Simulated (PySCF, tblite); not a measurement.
# CO: changes of charge

Wanted: changes of charge for CO (`[C-]#[O+]`).

Computed with tblite 0.8.0 and PySCF 2.14.0 and routines of our own; the level stands in each step. Atoms count from 0.

**Measured values to compare with.**

The most precise values are for electronically excited states of the gas, and each belongs to one isotopologue and one vibrational level. Term energies are counted from the lowest rovibrational level of $X\,^1\Sigma^+$.

For $^{13}\mathrm{C}^{17}\mathrm{O}$, Fourier-transform emission and vacuum-ultraviolet absorption spectra place the $v=0$ levels of $A\,^1\Pi$, $B\,^1\Sigma^+$ and $C\,^1\Sigma^+$ at $64757.7221 \pm 0.0010$, $86917.1236 \pm 0.0014$ and $91918.9416 \pm 0.0017\ \mathrm{cm^{-1}}$, the errors being one standard deviation of the fit only [3]. The absolute accuracy of the $B$ and $C$ energies is no better than $0.04\ \mathrm{cm^{-1}}$. The energy of $A\,^1\Pi$ between potential minima lies roughly $300\ \mathrm{cm^{-1}}$ above its $v=0$ term value, because the zero-point energy falls on excitation.

For $^{12}\mathrm{C}^{16}\mathrm{O}$, absorption and laser data give $A\,^1\Pi$ levels at $67675.9408 \pm 0.0006$ ($v=2$), $69088.368 \pm 0.018$ ($v=3$) and $70465.956 \pm 0.007\ \mathrm{cm^{-1}}$ ($v=4$) [6]. The successive spacings, $1412.43$ and $1377.59\ \mathrm{cm^{-1}}$, test an anharmonic potential curve rather than a harmonic frequency.

All these $A\,^1\Pi$ energies are deperturbed: the mixing with neighbouring states has been removed in a fit. They therefore compare with a calculation of the uncoupled state, not directly with observed lines. The mixing matters, since $I\,^1\Sigma^-$ ($v=3$) lies at $67696.79 \pm 0.03\ \mathrm{cm^{-1}}$ [6], only $21\ \mathrm{cm^{-1}}$ above $A\,^1\Pi$ ($v=2$).

The rotational constants of $^{13}\mathrm{C}^{17}\mathrm{O}$ include $1.493035 \pm 0.000018$ and $1.472586 \pm 0.000016\ \mathrm{cm^{-1}}$ for deperturbed $A\,^1\Pi$ with $v=0$ and $1$, and $1.8132349 \pm 0.0000093$ and $1.8095821 \pm 0.0000082\ \mathrm{cm^{-1}}$ for the $v=0$ levels of $B\,^1\Sigma^+$ and $C\,^1\Sigma^+$ [3]. They are to be compared with calculated $B_v$, using the masses of this isotopologue, and not with $B_e$.

For $d\,^3\Delta$ ($v=4$) in $^{12}\mathrm{C}^{16}\mathrm{O}$, absorption by gas at 900 K gives a spin-orbit constant of $-16.52 \pm 0.01\ \mathrm{cm^{-1}}$ and a spin-spin constant of $1.15 \pm 0.03\ \mathrm{cm^{-1}}$, from a fit that held the $A\,^1\Pi$ term energies and rotational constants at earlier values [1]. Both are effective parameters of that fit.

Higher up, laser photodissociation of $^{13}\mathrm{C}^{16}\mathrm{O}$ in a supersonic beam gives a band head at $107201.3 \pm 1.5\ \mathrm{cm^{-1}}$ for the $(5p\sigma)\,^1\Sigma^+$ state and an $R(0)$ line at $107291.4 \pm 1.5\ \mathrm{cm^{-1}}$ for $(5p\pi)\,^1\Pi$, both with $v'=0$ [5]. Neither is a vertical excitation energy.

The thermochemical values come from reference works and serve as general checks. At 298 K they are a formation enthalpy of $-110.54\ \mathrm{kJ/mol}$ [2], a combustion enthalpy of $-283.0\ \mathrm{kJ}$ per mole of CO [8] and a dissociation enthalpy of $256.9\ \mathrm{kcal/mol}$ [4], which is not a well depth. The standard entropy is $197.6\ \mathrm{J/(mol\,K)}$ [7].

The stretching band at $2090\ \mathrm{cm^{-1}}$ belongs to $\mathrm{C}^{18}\mathrm{O}$ formed in an electron-irradiated $^{13}\mathrm{C}^{18}\mathrm{O}{:}\mathrm{CS_2}$ ice at 7 K [9]. It is an anharmonic fundamental of a molecule in a solid, and so only an approximate guide to the free one.

Sources

[1] "VUV-synchrotron absorption studies of N$_2$ and CO at 900 K" (2015, arXiv:1501.03195)
[2] a printed reference work, on heat capacity and heats of formation for combustion
[3] "Fourier-transform spectroscopy of $^{13}$C$^{17}$O and deperturbation analysis of the A$^1\Pi$ ($\nu$ = 0 - 3) levels" (2022, arXiv:2204.11466)
[4] a printed reference work, on bond dissociation energies of gaseous molecules
[5] "Strong and selective isotope effect in the vacuum ultraviolet photodissociation branching ratios of carbon monoxide" (2019, doi:10.1038/s41467-019-11086-z)
[6] "Spectroscopy and perturbation analysis of the CO A$^1\Pi-$X$^1\Sigma^+$ (2,0), (3,0) and (4,0) bands" (2015, arXiv:1510.02509)
[7] a printed reference work, on thermochemical and physical properties of inorganic compounds
[8] a printed reference work, on standard thermochemical data of inorganic and organic substances
[9] "Ice origins of OCS and chemistry of CS2-bearing ice mantles" (2024, arXiv:2410.07736)

The values used for the comparison:

A printed reference work, monograph reports, for the gas of CO: ionisation energy 14.01 eV (vertical).

NIST CCCBDB values in ase.data.cccbdb_ip reports, for the gas of CO: ionisation energy 14.01 eV (adiabatic).

The results are compared with them further down.

## Step 1: The system as given

2 atoms, charge 0, multiplicity 1; geometry from: start built from the parent or by distance geometry.

## Step 2: Relaxing the molecule with GFN2-xTB

Job settings and geometry (Å):

```
{"job": {"kind": "relax", "xc": "GFN2-xTB", "basis": "xTB"}, "charge": 0, "multiplicity": 1}
C      0.575300    -0.006100    -0.005300
O     -0.569800     0.008700    -0.023000
```

Command:

```sh
> OMP_NUM_THREADS=1 python redox_run.py task.json out
```

One launch serves the whole session: the jobs run in the order shown.

The program printed:

```text
step      E/eV     max force
  0    -166.56467    2.104
  1    -166.46164    6.113
  2    -166.58361    0.322
  3    -166.58402    0.046
  4    -166.58403    0.000
```

Step by step: (the energy doesn't fall at every step)

| step | energy from step 0 (eV) | largest force (eV/Å) |
| --- | --- | --- |
| 0 | 0.0000 | 2.1044 |
| 1 | 0.1030 | 6.1132 |
| 2 | -0.0189 | 0.3221 |
| 3 | -0.0194 | 0.0460 |
| 4 | -0.0194 | 0.0000 |

The bond:

| bond | before (Å) | after (Å) | change (Å) |
| --- | --- | --- | --- |
| C0–O1 | 1.145 | 1.127 | -0.018 |

The final coordinates are the input of the step that follows.

## Step 3: Harmonic vibrations with GFN2-xTB

Job settings and geometry (Å):

```
{"job": {"kind": "ir", "xc": "GFN2-xTB", "basis": "xTB"}, "charge": 0, "multiplicity": 1}
C      0.566301    -0.006001    -0.005421
O     -0.560788     0.008538    -0.022876
```

The program printed:

```text
mode    cm-1     km/mol
  1    2223.2     26.97
ZPE 13.298  H(298)-E 21.974  G(298)-E -36.937 kJ/mol  S 197.59 J/(mol K)
```

The strongest bands and the atoms that carry them (share of the mass-weighted mode):

| cm⁻¹ | km/mol | atoms |
| --- | --- | --- |
| 2223 | 27.0 | C0 57 %, O1 43 % |

## Step 4: Relaxing the molecule at PBE0-D3(BJ)/ma-def2-SVP

Job settings and geometry (Å):

```
{"job": {"xc": "PBE0", "basis": "ma-def2-SVP", "d3": "d3bj", "grid": 1, "kind": "geom"}, "charge": 0, "multiplicity": 1}
C      0.566301    -0.006001    -0.005421
O     -0.560788     0.008538    -0.022876
```

The program printed:

```text
step   0  E = -113.10002601  max force = 0.002667
step   1  E = -113.10002859  max force = 0.000125
optimisation converged
```

Run time: 0.49 s. Hardware: 1 thread of Arm Neoverse V2, shared host.

The steps of the relaxation:

| step | energy from step 0 (eV) | largest force component (eV/Å) |
| --- | --- | --- |
| 0 | 0.0000 | 0.1371 |
| 1 | -0.0001 | 0.0064 |

The bond:

| bond | before (Å) | after (Å) | change (Å) |
| --- | --- | --- | --- |
| C0–O1 | 1.127 | 1.128 | +0.001 |

The next job starts from the end point, and lists it.

| at the end point | value |
| --- | --- |
| point group (found at 0.08 Å tolerance) | Cinfv |
| rotational constants (GHz, main isotopes) | 57.889, 57.889 |
| dipole moment (D) | 0.10 |

## Step 5: Harmonic vibrations (CO): PBE0-D3(BJ)/ma-def2-SVP

Job settings and geometry (Å):

```
{"job": {"xc": "PBE0", "basis": "ma-def2-SVP", "d3": "d3bj", "grid": 2, "kind": "hessian"}, "charge": 0, "multiplicity": 1}
C      0.566847    -0.005955    -0.005516
O     -0.561347     0.008487    -0.022800
```

The program printed:

```text
coarse grid: 2176 points
cycle   1  E = -113.0281997831  dE =  1.873e-01  |g| = 4.974e-01  |ddm| = 1.691e+00
cycle   2  E = -112.8028720433  dE =  2.253e-01  |g| = 1.201e+00  |ddm| = 9.565e-01
cycle   3  E = -113.0761927517  dE = -2.733e-01  |g| = 1.372e-02  |ddm| = 6.913e-01
cycle   4  E = -113.0762339545  dE = -4.120e-05  |g| = 4.510e-03  |ddm| = 2.684e-02
cycle   5  E = -113.0762384326  dE = -4.478e-06  |g| = 4.555e-04  |ddm| = 5.630e-03
final grid: 22416 points
cycle   6  E = -113.1000071836  dE =  1.293e-05  |g| = 1.131e-02  |ddm| = 1.255e-02
cycle   7  E = -113.0999160451  dE =  9.114e-05  |g| = 2.477e-02  |ddm| = 2.032e-02
cycle   8  E = -113.1000309722  dE = -1.149e-04  |g| = 1.778e-04  |ddm| = 1.436e-02
cycle   9  E = -113.1000309799  dE = -7.732e-09  |g| = 3.943e-05  |ddm| = 2.365e-04
cycle  10  E = -113.1000309802  dE = -3.559e-10  |g| = 7.254e-06  |ddm| = 4.197e-05
cycle  11  E = -113.1000309803  dE = -9.322e-12  |g| = 4.556e-07  |ddm| = 5.020e-06
converged SCF energy = -113.1000309803

mode    cm-1
  1    2267.7
ZPE 13.564  H(298)-E 22.241  G(298)-E -36.675 kJ/mol  S 197.60 J/(mol K)
```

Run time: 1.6 s. Hardware: 1 thread of Arm Neoverse V2, shared host; peak memory 0.37 GiB.

Zero-point energy 13.56 kJ/mol (xTB gave 13.30).

## Step 6: Single point (CO): CAM-B3LYP-D3(BJ)/ma-def2-TZVP

Geometry: PBE0-D3(BJ)/ma-def2-SVP.

Job settings and geometry (Å):

```
{"job": {"kind": "sp", "xc": "CAM-B3LYP", "basis": "ma-def2-TZVP", "d3": "d3bj", "grid": 2}, "charge": 0, "multiplicity": 1}
C      0.566847    -0.005955    -0.005516
O     -0.561347     0.008487    -0.022800
```

The program printed:

```text
coarse grid: 2176 points
cycle   1  E = -113.2532257857  dE =  1.635e-01  |g| = 5.977e-01  |ddm| = 1.188e+00
cycle   2  E = -113.0905444113  dE =  1.627e-01  |g| = 1.153e+00  |ddm| = 7.197e-01
cycle   3  E = -113.3184375343  dE = -2.279e-01  |g| = 1.836e-02  |ddm| = 4.511e-01
cycle   4  E = -113.3184942657  dE = -5.673e-05  |g| = 5.324e-03  |ddm| = 1.710e-02
cycle   5  E = -113.3184998276  dE = -5.562e-06  |g| = 5.744e-04  |ddm| = 3.818e-03
final grid: 22416 points
cycle   6  E = -113.3197040433  dE = -6.895e-06  |g| = 2.905e-03  |ddm| = 1.348e-02
cycle   7  E = -113.3197011300  dE =  2.913e-06  |g| = 5.162e-03  |ddm| = 2.971e-03
cycle   8  E = -113.3197055421  dE = -4.412e-06  |g| = 1.086e-04  |ddm| = 1.973e-03
cycle   9  E = -113.3197055447  dE = -2.614e-09  |g| = 3.896e-05  |ddm| = 1.315e-04
converged SCF energy = -113.3197055447
```

Wall time 0.65 s (1 thread of Arm Neoverse V2, shared host); peak memory 0.36 GiB.

The fields below are evaluated on a grid from the run's orbitals.

Frontier orbitals at CAM-B3LYP/ma-def2-TZVP, with the share of their density that lies nearest to each atom:

| orbital | energy (eV) | lies on |
| --- | --- | --- |
| HOMO | -12.37 | C0 87 %; O1 13 % |
| LUMO | 0.30 | C0 76 %; O1 24 % |

ELF in a plane through or near 2 of the atoms.

Values, 10 rows by 14 columns:
```
0.00 0.00 0.00 0.00 0.00 0.00 0.00 0.00 0.00 0.00 0.00 0.00 0.00 0.00
0.00 0.00 0.00 0.00 0.01 0.01 0.02 0.02 0.04 0.05 0.02 0.00 0.00 0.00
0.00 0.00 0.00 0.03 0.11 0.16 0.15 0.15 0.25 0.52 0.49 0.14 0.01 0.00
0.00 0.00 0.02 0.30 0.58 0.65 0.59 0.47 0.58 0.93 0.96 0.89 0.23 0.00
0.00 0.00 0.08 0.66 0.88 0.80 0.71 0.77 0.15 0.97 0.99 0.99 0.74 0.03
0.00 0.00 0.10 0.72 0.91 0.38 0.19 0.73 0.74 0.94 0.99 0.99 0.82 0.04
0.00 0.00 0.05 0.51 0.78 0.83 0.76 0.67 0.59 0.97 0.98 0.97 0.54 0.01
0.00 0.00 0.00 0.12 0.32 0.40 0.36 0.28 0.43 0.80 0.85 0.58 0.04 0.00
0.00 0.00 0.00 0.01 0.05 0.09 0.09 0.10 0.17 0.33 0.26 0.05 0.00 0.00
0.00 0.00 0.00 0.00 0.00 0.00 0.00 0.00 0.00 0.00 0.00 0.00 0.00 0.00
```
The map spans 6.3 Å across and 5.2 Å up, centred on the molecule. Atoms in the plane (x, y in Å): C0 (0.6, 0.0), O1 (-0.6, 0.0).

log10 of the density (e/Å³) in the same plane.

Values, 10 rows by 14 columns:
```
-4.0 -4.0 -4.0 -4.0 -3.9 -3.7 -3.6 -3.5 -3.4 -3.5 -3.7 -3.9 -4.0 -4.0
-4.0 -4.0 -3.9 -3.2 -2.9 -2.6 -2.5 -2.4 -2.4 -2.5 -2.7 -3.1 -3.5 -4.0
-4.0 -4.0 -3.3 -2.5 -2.1 -1.8 -1.7 -1.7 -1.6 -1.8 -2.0 -2.5 -3.0 -3.5
-4.0 -3.4 -2.6 -1.7 -1.0 -0.6 -0.5 -0.6 -0.6 -0.8 -1.2 -1.8 -2.4 -3.0
-4.0 -3.1 -2.2 -1.0 -0.1  0.6  0.6  0.3  0.3  0.0 -0.6 -1.3 -2.0 -2.7
-4.0 -3.0 -2.2 -0.9  0.1  1.0  1.4  0.6  1.8  0.2 -0.4 -1.2 -2.0 -2.7
-4.0 -3.2 -2.4 -1.3 -0.5  0.0  0.1 -0.1 -0.2 -0.4 -0.8 -1.5 -2.2 -2.8
-4.0 -3.7 -2.9 -2.1 -1.6 -1.2 -1.1 -1.1 -1.1 -1.3 -1.6 -2.1 -2.7 -3.2
-4.0 -4.0 -3.5 -2.7 -2.3 -2.1 -2.0 -1.9 -1.9 -2.0 -2.3 -2.6 -3.1 -3.6
-4.0 -4.0 -4.0 -3.7 -3.4 -3.1 -3.0 -2.9 -2.9 -3.0 -3.2 -3.5 -3.9 -4.0
```
The map spans 6.3 Å across and 5.2 Å up, centred on the molecule. Atoms in the plane (x, y in Å): C0 (0.6, 0.0), O1 (-0.6, 0.0).

On the surface of density 0.002 e/bohr³ the electrostatic potential runs from -0.55 to 0.74 V.

## Step 7: Single point (CO+ (doublet)): CAM-B3LYP-D3(BJ)/ma-def2-TZVP

Geometry: PBE0-D3(BJ)/ma-def2-SVP, that of another charge or spin state.

Job settings and geometry (Å):

```
{"job": {"kind": "sp", "xc": "CAM-B3LYP", "basis": "ma-def2-TZVP", "d3": "d3bj", "grid": 2}, "charge": 1, "multiplicity": 2}
C      0.566847    -0.005955    -0.005516
O     -0.561347     0.008487    -0.022800
```

The program printed:

```text
final grid: 22416 points
cycle   1  E = -112.7389437850  dE = -4.014e-03  |g| = 3.847e-01  |ddm| = 3.943e-01
cycle   2  E = -112.6170502638  dE =  1.219e-01  |g| = 7.163e-01  |ddm| = 4.469e-01
cycle   3  E = -112.7943051051  dE = -1.773e-01  |g| = 3.624e-02  |ddm| = 2.748e-01
cycle   4  E = -112.7950087360  dE = -7.036e-04  |g| = 7.808e-03  |ddm| = 2.676e-02
cycle   5  E = -112.7951650065  dE = -1.563e-04  |g| = 4.844e-03  |ddm| = 1.257e-02
cycle   6  E = -112.7952633569  dE = -9.835e-05  |g| = 2.387e-03  |ddm| = 1.326e-02
cycle   7  E = -112.7952889612  dE = -2.560e-05  |g| = 7.837e-04  |ddm| = 9.669e-03
cycle   8  E = -112.7952897594  dE = -7.982e-07  |g| = 1.945e-04  |ddm| = 1.086e-03
cycle   9  E = -112.7952898632  dE = -1.037e-07  |g| = 4.663e-05  |ddm| = 5.669e-04
cycle  10  E = -112.7952898649  dE = -1.690e-09  |g| = 2.369e-06  |ddm| = 6.780e-05
converged SCF energy = -112.7952898649
```

Run time: 0.92 s. Hardware: 1 thread of Arm Neoverse V2, shared host; peak memory 0.36 GiB.

## Step 8: Relaxing the molecule at PBE0-D3(BJ)/ma-def2-SVP

This step treats CO+ (doublet), labelled `[C]#[O+]` (the label fixes atoms and charge, not where charge and spin sit).

Job settings and geometry (Å):

```
{"job": {"xc": "PBE0", "basis": "ma-def2-SVP", "d3": "d3bj", "grid": 1, "kind": "geom"}, "charge": 1, "multiplicity": 2}
C      0.545250    -0.011116    -0.011945
O     -0.534236     0.016184    -0.044668
```

The program printed:

```text
step   0  E = -112.58389559  max force = 0.090582
step   1  E = -112.58631870  max force = 0.001854
step   2  E = -112.58631986  max force = 0.000188
optimisation converged
```

It took 0.79 s on 1 thread of Arm Neoverse V2, shared host; peak memory 0.36 GiB.

Along the way:

| step | energy from step 0 (eV) | largest force component (eV/Å) |
| --- | --- | --- |
| 0 | 0.0000 | 4.6579 |
| 1 | -0.0659 | 0.0953 |
| 2 | -0.0660 | 0.0097 |

The bond:

| bond | before (Å) | after (Å) | change (Å) |
| --- | --- | --- | --- |
| C0–O1 | 1.080 | 1.110 | +0.029 |

The final coordinates are the input of the step that follows.

| at the end point | value |
| --- | --- |
| point group (found at 0.08 Å tolerance) | Cinfv |
| rotational constants (GHz, main isotopes) | 59.857, 59.857 |
| ⟨S²⟩ | 0.774 |

## Step 9: Harmonic vibrations (CO+ (doublet), [C]#[O+]): PBE0-D3(BJ)/ma-def2-SVP

Job settings and geometry (Å):

```
{"job": {"xc": "PBE0", "basis": "ma-def2-SVP", "d3": "d3bj", "grid": 2, "kind": "hessian"}, "charge": 1, "multiplicity": 2}
C      0.559801    -0.011532    -0.011556
O     -0.549038     0.016584    -0.045244
```

The program printed:

```text
coarse grid: 2176 points
cycle   1  E = -112.4200462776  dE =  8.343e-01  |g| = 5.039e-01  |ddm| = 1.274e+00
cycle   2  E = -111.3989704283  dE =  1.021e+00  |g| = 1.695e+00  |ddm| = 1.376e+00
cycle   3  E = -112.5594784693  dE = -1.161e+00  |g| = 6.691e-02  |ddm| = 1.008e+00
cycle   4  E = -112.5621570451  dE = -2.679e-03  |g| = 2.048e-02  |ddm| = 9.338e-02
cycle   5  E = -112.5626800707  dE = -5.230e-04  |g| = 7.440e-03  |ddm| = 3.435e-02
cycle   6  E = -112.5628811149  dE = -2.010e-04  |g| = 4.105e-03  |ddm| = 2.332e-02
cycle   7  E = -112.5629573173  dE = -7.620e-05  |g| = 1.269e-03  |ddm| = 2.174e-02
cycle   8  E = -112.5629593693  dE = -2.052e-06  |g| = 1.576e-04  |ddm| = 2.763e-03
final grid: 22416 points
cycle   9  E = -112.5863005709  dE =  1.114e-05  |g| = 7.428e-03  |ddm| = 8.475e-03
cycle  10  E = -112.5861938370  dE =  1.067e-04  |g| = 1.839e-02  |ddm| = 1.457e-02
cycle  11  E = -112.5863211640  dE = -1.273e-04  |g| = 1.408e-04  |ddm| = 1.064e-02
cycle  12  E = -112.5863211750  dE = -1.103e-08  |g| = 3.736e-05  |ddm| = 1.744e-04
cycle  13  E = -112.5863211765  dE = -1.492e-09  |g| = 1.254e-05  |ddm| = 5.384e-05
cycle  14  E = -112.5863211771  dE = -5.624e-10  |g| = 7.193e-06  |ddm| = 4.627e-05
cycle  15  E = -112.5863211772  dE = -1.021e-10  |g| = 9.579e-07  |ddm| = 2.382e-05
cycle  16  E = -112.5863211772  dE = -2.046e-12  |g| = 2.093e-07  |ddm| = 3.027e-06
converged SCF energy = -112.5863211772

mode    cm-1
  1    2379.7
ZPE 14.234  H(298)-E 22.911  G(298)-E -37.640 kJ/mol  S 203.09 J/(mol K)
```

Wall time 3.1 s (1 thread of Arm Neoverse V2, shared host); peak memory 0.41 GiB.

Zero-point energy 14.23 kJ/mol (xTB gave 14.85).

## Step 10: Single point (CO): CAM-B3LYP-D3(BJ)/ma-def2-TZVP

Geometry: PBE0-D3(BJ)/ma-def2-SVP, that of another charge or spin state.

Job settings and geometry (Å):

```
{"job": {"kind": "sp", "xc": "CAM-B3LYP", "basis": "ma-def2-TZVP", "d3": "d3bj", "grid": 2}, "charge": 0, "multiplicity": 1}
C      0.559801    -0.011532    -0.011556
O     -0.549038     0.016584    -0.045244
```

The program printed:

```text
coarse grid: 2176 points
cycle   1  E = -113.2579968723  dE =  2.007e-01  |g| = 5.806e-01  |ddm| = 1.204e+00
cycle   2  E = -113.1223492960  dE =  1.356e-01  |g| = 1.075e+00  |ddm| = 6.824e-01
cycle   3  E = -113.3181654516  dE = -1.958e-01  |g| = 1.671e-02  |ddm| = 4.233e-01
cycle   4  E = -113.3182182557  dE = -5.280e-05  |g| = 4.819e-03  |ddm| = 1.641e-02
cycle   5  E = -113.3182231800  dE = -4.924e-06  |g| = 4.673e-04  |ddm| = 4.037e-03
final grid: 22416 points
cycle   6  E = -113.3195685361  dE = -6.940e-06  |g| = 2.789e-03  |ddm| = 1.203e-02
cycle   7  E = -113.3195661625  dE =  2.374e-06  |g| = 4.785e-03  |ddm| = 2.730e-03
cycle   8  E = -113.3195698898  dE = -3.727e-06  |g| = 8.358e-05  |ddm| = 1.830e-03
cycle   9  E = -113.3195698919  dE = -2.108e-09  |g| = 3.112e-05  |ddm| = 1.104e-04
converged SCF energy = -113.3195698919
```

Wall time 0.38 s (1 thread of Arm Neoverse V2, shared host); peak memory 0.41 GiB.

## Step 11: Single point (CO+ (doublet), [C]#[O+]): CAM-B3LYP-D3(BJ)/ma-def2-TZVP

Geometry: PBE0-D3(BJ)/ma-def2-SVP.

Job settings and geometry (Å):

```
{"job": {"kind": "sp", "xc": "CAM-B3LYP", "basis": "ma-def2-TZVP", "d3": "d3bj", "grid": 2}, "charge": 1, "multiplicity": 2}
C      0.559801    -0.011532    -0.011556
O     -0.549038     0.016584    -0.045244
```

The program printed:

```text
final grid: 22416 points
cycle   1  E = -112.7407748504  dE = -5.259e-03  |g| = 3.848e-01  |ddm| = 3.968e-01
cycle   2  E = -112.6294530121  dE =  1.113e-01  |g| = 6.974e-01  |ddm| = 4.413e-01
cycle   3  E = -112.7957521301  dE = -1.663e-01  |g| = 3.502e-02  |ddm| = 2.684e-01
cycle   4  E = -112.7964033277  dE = -6.512e-04  |g| = 7.652e-03  |ddm| = 2.599e-02
cycle   5  E = -112.7965459867  dE = -1.427e-04  |g| = 4.591e-03  |ddm| = 1.203e-02
cycle   6  E = -112.7966299390  dE = -8.395e-05  |g| = 2.147e-03  |ddm| = 1.228e-02
cycle   7  E = -112.7966488693  dE = -1.893e-05  |g| = 6.363e-04  |ddm| = 8.107e-03
cycle   8  E = -112.7966494137  dE = -5.445e-07  |g| = 1.683e-04  |ddm| = 8.818e-04
cycle   9  E = -112.7966494879  dE = -7.418e-08  |g| = 3.780e-05  |ddm| = 4.847e-04
cycle  10  E = -112.7966494890  dE = -1.083e-09  |g| = 1.958e-06  |ddm| = 5.373e-05
converged SCF energy = -112.7966494890
```

Run time: 1.2 s. Hardware: 1 thread of Arm Neoverse V2, shared host; peak memory 0.41 GiB.

## Step 12: Single point (CO− (doublet)): CAM-B3LYP-D3(BJ)/ma-def2-TZVP

Geometry: PBE0-D3(BJ)/ma-def2-SVP, that of another charge or spin state.

Job settings and geometry (Å):

```
{"job": {"kind": "sp", "xc": "CAM-B3LYP", "basis": "ma-def2-TZVP", "d3": "d3bj", "grid": 2}, "charge": -1, "multiplicity": 2}
C      0.566847    -0.005955    -0.005516
O     -0.561347     0.008487    -0.022800
```

The program printed:

```text
final grid: 22416 points
cycle   1  E = -113.2442702544  dE = -6.659e-03  |g| = 2.496e-01  |ddm| = 1.330e+00
cycle   2  E = -113.2467143688  dE = -2.444e-03  |g| = 2.459e-01  |ddm| = 8.524e-01
cycle   3  E = -113.2745310194  dE = -2.782e-02  |g| = 2.691e-02  |ddm| = 4.918e-01
cycle   4  E = -113.2749271185  dE = -3.961e-04  |g| = 1.347e-02  |ddm| = 5.840e-02
cycle   5  E = -113.2752127232  dE = -2.856e-04  |g| = 6.505e-03  |ddm| = 7.604e-02
cycle   6  E = -113.2753886503  dE = -1.759e-04  |g| = 9.793e-04  |ddm| = 1.122e-01
cycle   7  E = -113.2753935808  dE = -4.930e-06  |g| = 1.696e-04  |ddm| = 2.225e-02
cycle   8  E = -113.2753936420  dE = -6.121e-08  |g| = 5.894e-05  |ddm| = 1.498e-03
cycle   9  E = -113.2753936535  dE = -1.150e-08  |g| = 1.892e-05  |ddm| = 7.676e-04
cycle  10  E = -113.2753936570  dE = -3.460e-09  |g| = 1.286e-05  |ddm| = 3.817e-04
converged SCF energy = -113.2753936570
```

Run time: 0.92 s. Hardware: 1 thread of Arm Neoverse V2, shared host; peak memory 0.41 GiB.

[end of part 1 of 3]
